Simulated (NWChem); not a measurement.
# One shape, several levels: CH3N (methanimine)

Aim: a comparison of 6 runs (TDA-B3LYP/6-31++G**, TDA-B3LYP/6-31+G*, TDA-B3LYP/6-311++G(3df,3pd), TDA-B3LYP/6-31G*, TDA-B3LYP/6-311+G**, TDA-B3LYP/6-311++G(2d,2p)) of CH3N (methanimine). 

The calculation is run with NWChem 7.3.0.

**What is known from experiment.**

The vibrational fundamentals are the best established values. They were measured by infrared absorption at $3.2\ \mathrm{K}$ on molecules isolated in solid para-hydrogen [2]. The matrix was deposited from methylamine, $\mathrm{Cl_2}$ and para-hydrogen, then photolysed to release Cl atoms and irradiated in the infrared [2]. Nine lines were assigned to methanimine, whose spectrum in this host was already known [2]; they match the nine modes of the molecule.

The N–H stretch lies at $3260.2\ \mathrm{cm^{-1}}$ and the two C–H stretches at $3022.4$ and $2912.1\ \mathrm{cm^{-1}}$ [2]. The C=N stretch is at $1637.4\ \mathrm{cm^{-1}}$, the $\mathrm{CH_2}$ scissor at $1450.2\ \mathrm{cm^{-1}}$ and the H–N–C bend at $1343.3\ \mathrm{cm^{-1}}$ [2]. The three lowest fundamentals are at $1125.1$, $1060.3$ and $1056.9\ \mathrm{cm^{-1}}$ [2]. The last two are an in-plane and an out-of-plane mode, so they are better matched by symmetry than by order.

Para-hydrogen perturbs the molecule little, and the gas-phase band origins lie within about $3\ \mathrm{cm^{-1}}$ of these lines. Anharmonicity matters far more: harmonic wavenumbers lie above the fundamentals, by roughly $100$ to $200\ \mathrm{cm^{-1}}$ for the N–H and C–H stretches and by some tens or less for the other modes.

The geometry comes from reference works and is not a fine test of a calculation. The C=N bond length is $1.273\ \mathrm{Å}$ and the N–H length $1.023\ \mathrm{Å}$ [4]; the H–N–C angle is $110.5^\circ$ [3].

The compiled first ionisation energy is $9.9\ \mathrm{eV}$ [1]. This is close to the known adiabatic threshold; the vertical energy is higher by about half an electronvolt.

The separate C–H lengths are doubtful. An older structure gives $1.081\ \mathrm{Å}$ for the bond anti to N–H and $1.103\ \mathrm{Å}$ for the syn bond [4]. The syn bond is indeed the longer, but the difference of $0.022\ \mathrm{Å}$ is several times too large. Their mean, $1.092\ \mathrm{Å}$, is the safer figure for comparison.

Sources

[1] a printed reference work, on gas-phase proton affinities and ionisation energies
[2] "A chemical link between methylamine and methylene imine and implications for interstellar glycine formation" (2022, doi:10.1038/s42004-022-00677-5)
[3] a printed reference work, on equilibrium geometries of small hydride molecules
[4] a printed reference work, on calculated and experimental geometries of small molecules

This is context; the session makes no direct comparison.

## (1) The molecule

CH3N has 5 atoms, charge 0, and is taken as a singlet. As SMILES, `C=N`. The shape is that of a PBE0-D4/def2-TZVP optimisation.

Bond lengths: C1–N2 1.261 Å, C1–H3 1.096 Å, C1–H4 1.092 Å, N2–H5 1.021 Å. Angles: C1–N2–H5 111.0°, N2–C1–H3 124.9°, N2–C1–H4 118.8°, H3–C1–H4 116.3°.

## (2) The excited states at TDA-B3LYP/6-31++G(d,p) (spherical functions) (run 1)

Input file ch3n.nw:

```
start ch3n
memory total 2200 mb
charge 0

geometry units angstroms noautosym nocenter noautoz
  C    -0.037200   -0.386500    0.038000
  N     0.623200    0.654300   -0.225900
  H    -1.090200   -0.400600    0.342700
  H     0.457500   -1.356900   -0.036200
  H     0.046700    1.489800   -0.118600
end

basis spherical bse
  * library 6-31++G**
end

dft
  xc b3lyp
  grid fine
  convergence energy 1e-08
  iterations 100
  mulliken
  print low
end

tddft
  cis
  nroots 4
  notriplet
end

task tddft
```

Started as:

```
nwchem ch3n.nw > ch3n.out
```

Standard output:

```text
[...]
 d= 0,ls=0.0,diis     1    -94.5954617827 -1.28D+02  2.13D-02  3.37D-01     0.4
[...]
 d= 0,ls=0.0,diis    10    -94.6384532475 -1.59D-10  2.11D-07  1.42D-10     2.8
         Total DFT energy =      -94.638453247486
      One electron energy =     -192.170461456241
           Coulomb energy =       77.883385005762
    Exchange-Corr. energy =      -13.403296376395
 Nuclear repulsion energy =       33.051919579389
[...]
      Total Density - Mulliken Population Analysis
     ---------------------------------------------
    Atom       Charge   Shell Charges
 -----------   ------   -------------------------------------------------------
    1 C    6     6.18   2.00  0.70  2.02  0.52  0.75  0.07  0.08  0.05
    2 N    7     7.34   2.00  0.82  2.39  0.89  1.18 -0.01  0.04  0.03
    3 H    1     0.90   0.54  0.33  0.02  0.01
    4 H    1     0.84   0.54  0.32 -0.02  0.01
    5 H    1     0.74   0.52  0.20 -0.01  0.02
[...]
         Spin multiplicity :       1
[...]
              XC Information
              --------------
                  B3LYP Method XC Potential
              Hartree-Fock (Exact) Exchange   0.20
                 Slater Exchange Functional   0.80 local
             Becke 1988 Exchange Functional   0.72 non-local
       Lee-Yang-Parr Correlation Functional   0.81
           VWN I RPA Correlation Functional   0.19 local
[...]
         Wavefunction type : Restricted singlets
          No. of electrons :      16
[...]
  Root   1 singlet a              0.191778126 a.u.                5.2186 eV
[...]
     Dipole Oscillator Strength                    0.0053780314
[...]
     Total Oscillator Strength                     0.0053805455
[...]
  Root   2 singlet a              0.234058247 a.u.                6.3691 eV
[...]
  Root   3 singlet a              0.258958211 a.u.                7.0466 eV
[...]
     Dipole Oscillator Strength                    0.0437570814
[...]
     Total Oscillator Strength                     0.0437571195
[...]
  Root   4 singlet a              0.277946879 a.u.                7.5633 eV
[...]
     Dipole Oscillator Strength                    0.0868968636
[...]
     Total Oscillator Strength                     0.0868971387
[...]
```

Wall time 16 s (1 thread of Intel Xeon 6975P-C (Granite Rapids), shared host); peak memory 0.11 GiB.

The roots found:

```
excited state  energy (eV)  strength      label
            1        5.219    0.0054  singlet a
            2        6.369    0.0075  singlet a
            3        7.047    0.0438  singlet a
            4        7.563    0.0869  singlet a
```

## (3) The excited states at TDA-B3LYP/6-31+G(d) (spherical functions) (run 2)

Input file sp.nw:

```
start sp
title "CH3N excited"
memory stack 880 mb heap 220 mb global 1100 mb
geometry units angstroms noautosym nocenter noautoz
  C    -0.037200   -0.386500    0.038000
  N     0.623200    0.654300   -0.225900
  H    -1.090200   -0.400600    0.342700
  H     0.457500   -1.356900   -0.036200
  H     0.046700    1.489800   -0.118600
end
basis spherical bse
  * library 6-31+G*
end
dft
  xc b3lyp
  mult 1
  grid fine
  convergence energy 1e-08
  maxiter 100
  mulliken
  print low
end
tddft
  cis
  nroots 4
  notriplet
end
task tddft energy
```

Started as:

```
nwchem sp.nw > sp.out
```

Standard output:

```text
[...]
 d= 0,ls=0.0,diis     1    -94.5875761989 -1.28D+02  2.47D-02  3.40D-01     0.3
[...]
 d= 0,ls=0.0,diis    10    -94.6319704608 -1.18D-10  1.84D-07  1.09D-10     2.1
         Total DFT energy =      -94.631970460814
      One electron energy =     -192.161917166971
           Coulomb energy =       77.880142777364
    Exchange-Corr. energy =      -13.402115650596
 Nuclear repulsion energy =       33.051919579389
[...]
      Total Density - Mulliken Population Analysis
     ---------------------------------------------
    Atom       Charge   Shell Charges
 -----------   ------   -------------------------------------------------------
    1 C    6     6.23   2.00  0.70  2.03  0.55  0.79  0.05  0.06  0.05
    2 N    7     7.44   2.00  0.82  2.40  0.91  1.20  0.01  0.07  0.04
    3 H    1     0.84   0.53  0.30
    4 H    1     0.82   0.53  0.28
    5 H    1     0.68   0.52  0.16
[...]
         Spin multiplicity :       1
[...]
              XC Information
              --------------
                  B3LYP Method XC Potential
              Hartree-Fock (Exact) Exchange   0.20
                 Slater Exchange Functional   0.80 local
             Becke 1988 Exchange Functional   0.72 non-local
       Lee-Yang-Parr Correlation Functional   0.81
           VWN I RPA Correlation Functional   0.19 local
[...]
         Wavefunction type : Restricted singlets
          No. of electrons :      16
[...]
  Root   1 singlet a              0.193451568 a.u.                5.2641 eV
[...]
     Dipole Oscillator Strength                    0.0058811276
[...]
     Total Oscillator Strength                     0.0058836400
[...]
  Root   2 singlet a              0.246218216 a.u.                6.6999 eV
[...]
  Root   3 singlet a              0.273910110 a.u.                7.4535 eV
[...]
     Dipole Oscillator Strength                    0.0405971103
[...]
     Total Oscillator Strength                     0.0405972402
[...]
  Root   4 singlet a              0.290982032 a.u.                7.9180 eV
[...]
     Dipole Oscillator Strength                    0.1015363265
[...]
     Total Oscillator Strength                     0.1015365043
[...]
```

Run time: 14 s. Hardware: 1 thread of Intel Xeon 6975P-C (Granite Rapids), shared host; peak memory 0.11 GiB.

The roots found:

```csv
excited state,energy (eV),strength,label
1,5.264,0.0059,singlet a
2,6.700,0.0048,singlet a
3,7.453,0.0406,singlet a
4,7.918,0.1015,singlet a
```

Run 3 isn't shown in full; the table further down has it.

## (4) The excited states at TDA-B3LYP/6-31G(d) (spherical functions) (run 4)

Input file ch3n.nw:

```
start ch3n
memory 2200 mb

geometry noautosym nocenter noautoz
   C       -0.037200      -0.386500       0.038000
   N        0.623200       0.654300      -0.225900
   H       -1.090200      -0.400600       0.342700
   H        0.457500      -1.356900      -0.036200
   H        0.046700       1.489800      -0.118600
end

basis spherical bse
   * library 6-31G*
end

dft
   xc b3lyp
   grid fine
   convergence energy 1e-08
   iterations 100
   mulliken
   print low
end

tddft
   cis
   nroots 4
   notriplet
end

task tddft energy
```

Started as:

```
nwchem ch3n.nw > ch3n.out
```

Standard output:

```text
[...]
 d= 0,ls=0.0,diis     1    -94.5805457446 -1.28D+02  2.63D-02  3.38D-01     0.3
[...]
 d= 0,ls=0.0,diis    10    -94.6247154985 -9.38D-11  1.93D-07  8.35D-11     1.7
         Total DFT energy =      -94.624715498538
      One electron energy =     -192.328581342592
           Coulomb energy =       78.076606276898
    Exchange-Corr. energy =      -13.424660012233
 Nuclear repulsion energy =       33.051919579389
[...]
      Total Density - Mulliken Population Analysis
     ---------------------------------------------
    Atom       Charge   Shell Charges
 -----------   ------   -------------------------------------------------------
    1 C    6     6.13   2.00  0.70  2.02  0.52  0.83  0.05
    2 N    7     7.44   2.00  0.82  2.39  0.88  1.32  0.04
    3 H    1     0.87   0.53  0.34
    4 H    1     0.85   0.53  0.31
    5 H    1     0.71   0.52  0.19
[...]
         Spin multiplicity :       1
[...]
              XC Information
              --------------
                  B3LYP Method XC Potential
              Hartree-Fock (Exact) Exchange   0.20
                 Slater Exchange Functional   0.80 local
             Becke 1988 Exchange Functional   0.72 non-local
       Lee-Yang-Parr Correlation Functional   0.81
           VWN I RPA Correlation Functional   0.19 local
[...]
         Wavefunction type : Restricted singlets
          No. of electrons :      16
[...]
  Root   1 singlet a              0.199646093 a.u.                5.4326 eV
[...]
     Dipole Oscillator Strength                    0.0067878866
[...]
     Total Oscillator Strength                     0.0067905599
[...]
  Root   2 singlet a              0.315125738 a.u.                8.5750 eV
[...]
  Root   3 singlet a              0.358977998 a.u.                9.7683 eV
[...]
     Dipole Oscillator Strength                    0.1762164988
[...]
     Total Oscillator Strength                     0.1762168289
[...]
  Root   4 singlet a              0.363259078 a.u.                9.8848 eV
[...]
     Dipole Oscillator Strength                    0.1758951147
[...]
     Total Oscillator Strength                     0.1758960766
[...]
```

It took 9 s on 1 thread of Intel Xeon 6975P-C (Granite Rapids), shared host; peak memory 0.11 GiB.

The roots found:

```
excited state  energy (eV)  strength      label
            1        5.433    0.0068  singlet a
            2        8.575    0.0369  singlet a
            3        9.768    0.1762  singlet a
            4        9.885    0.1759  singlet a
```

Run 5 isn't shown in full; the table further down has it.

## (5) The excited states at TDA-B3LYP/6-311++G(2d,2p) (run 6)

Input file ch3n.nw:

```
start ch3n
title "CH3N B3LYP"
memory 2200 mb

geometry noautosym nocenter noautoz
  C    -0.037200   -0.386500    0.038000
  N     0.623200    0.654300   -0.225900
  H    -1.090200   -0.400600    0.342700
  H     0.457500   -1.356900   -0.036200
  H     0.046700    1.489800   -0.118600
end

basis spherical bse
  * library "6-311++G(2d,2p)"
end

dft
  xc b3lyp
  grid fine
  convergence energy 1e-08
  maxiter 100
  mulliken
  noprint "final vectors analysis"
end

tddft
  cis
  nroots 4
  notriplet
end

task tddft energy
```

Started as:

```
nwchem ch3n.nw > ch3n.out
```

Standard output:

```text
[...]
          Wavefunction type:  closed shell.
          No. of atoms     :     5
          No. of electrons :    16
[...]
          Charge           :     0
          Spin multiplicity:     1
[...]
          AO basis - number of functions:    84
[...]
              XC Information
              --------------
                         B3LYP Method XC Potential
                     Hartree-Fock (Exact) Exchange  0.200
                        Slater Exchange Functional  0.800 local
                    Becke 1988 Exchange Functional  0.720 non-local
              Lee-Yang-Parr Correlation Functional  0.810
                  VWN I RPA Correlation Functional  0.190 local
[...]
 d= 0,ls=0.0,diis     1    -94.6211302618 -1.28D+02  1.08D-02  4.44D-01     0.8
[...]
 d= 0,ls=0.0,diis    10    -94.6666497720 -5.17D-10  1.65D-07  2.96D-10     6.2
         Total DFT energy =      -94.666649771958
      One electron energy =     -192.301738731659
           Coulomb energy =       78.003083134004
    Exchange-Corr. energy =      -13.419913753692
 Nuclear repulsion energy =       33.051919579389
[...]
      Total Density - Mulliken Population Analysis
     ---------------------------------------------
    Atom       Charge   Shell Charges
 -----------   ------   -------------------------------------------------------
    1 C    6     6.04   1.10  0.88  0.64  0.79  1.39  0.42  0.65  0.02  0.05  0.02  0.08
    2 N    7     7.28   1.09  0.90  0.77  0.92  1.69  0.75  1.06  0.03  0.03  0.01  0.04
    3 H    1     0.95   0.28  0.49  0.12  0.02  0.01  0.02
    4 H    1     0.89   0.28  0.49  0.10 -0.01  0.01  0.02
    5 H    1     0.83   0.28  0.43  0.07 -0.00  0.01  0.05
[...]
  Root   1 singlet a              0.190342547 a.u.                5.1795 eV
[...]
     Dipole Oscillator Strength                    0.0038269519
[...]
     Total Oscillator Strength                     0.0038294004
[...]
  Root   2 singlet a              0.236937719 a.u.                6.4474 eV
[...]
  Root   3 singlet a              0.261028925 a.u.                7.1030 eV
[...]
     Dipole Oscillator Strength                    0.0423339077
[...]
     Total Oscillator Strength                     0.0423339535
[...]
  Root   4 singlet a              0.279739578 a.u.                7.6121 eV
[...]
     Dipole Oscillator Strength                    0.0866520187
[...]
     Total Oscillator Strength                     0.0866522887
[...]
```

Run time: 36 s. Hardware: 1 thread of Intel Xeon 6975P-C (Granite Rapids), shared host; peak memory 0.11 GiB.

The roots found:

```csv
excited state,energy (eV),strength,label
1,5.179,0.0038,singlet a
2,6.447,0.0065,singlet a
3,7.103,0.0423,singlet a
4,7.612,0.0867,singlet a
```

## (6) Overview of the runs

| run | level | energy (Eh) | lowest excitation energy (eV) | wall time |
| --- | --- | --- | --- | --- |
| 1 | TDA-B3LYP/6-31++G** (spherical functions) | -94.638453 | 5.22 | 16 s |
| 2 | TDA-B3LYP/6-31+G* (spherical functions) | -94.631970 | 5.26 | 14 s |
| 3 | TDA-B3LYP/6-311++G(3df,3pd) | -94.670066 | 5.16 | 95 s |
| 4 | TDA-B3LYP/6-31G* (spherical functions) | -94.624715 | 5.43 | 9 s |
| 5 | TDA-B3LYP/6-311+G** | -94.662363 | 5.18 | 25 s |
| 6 | TDA-B3LYP/6-311++G(2d,2p) | -94.666650 | 5.18 | 36 s |

## (7) What came out

| quantity | value |
| --- | --- |
| run 6: ground-state or mean-field energy | -94.66665 Eh |
| run 6: dipole moment (of the density that the program reports) | 2.07 D |
| run 6: lowest singlet excitation energy | 5.18 eV |

**Reading.** Over the runs the total energy spans 1.234 eV. All runs together took 3.2 min, the longest 95 s.
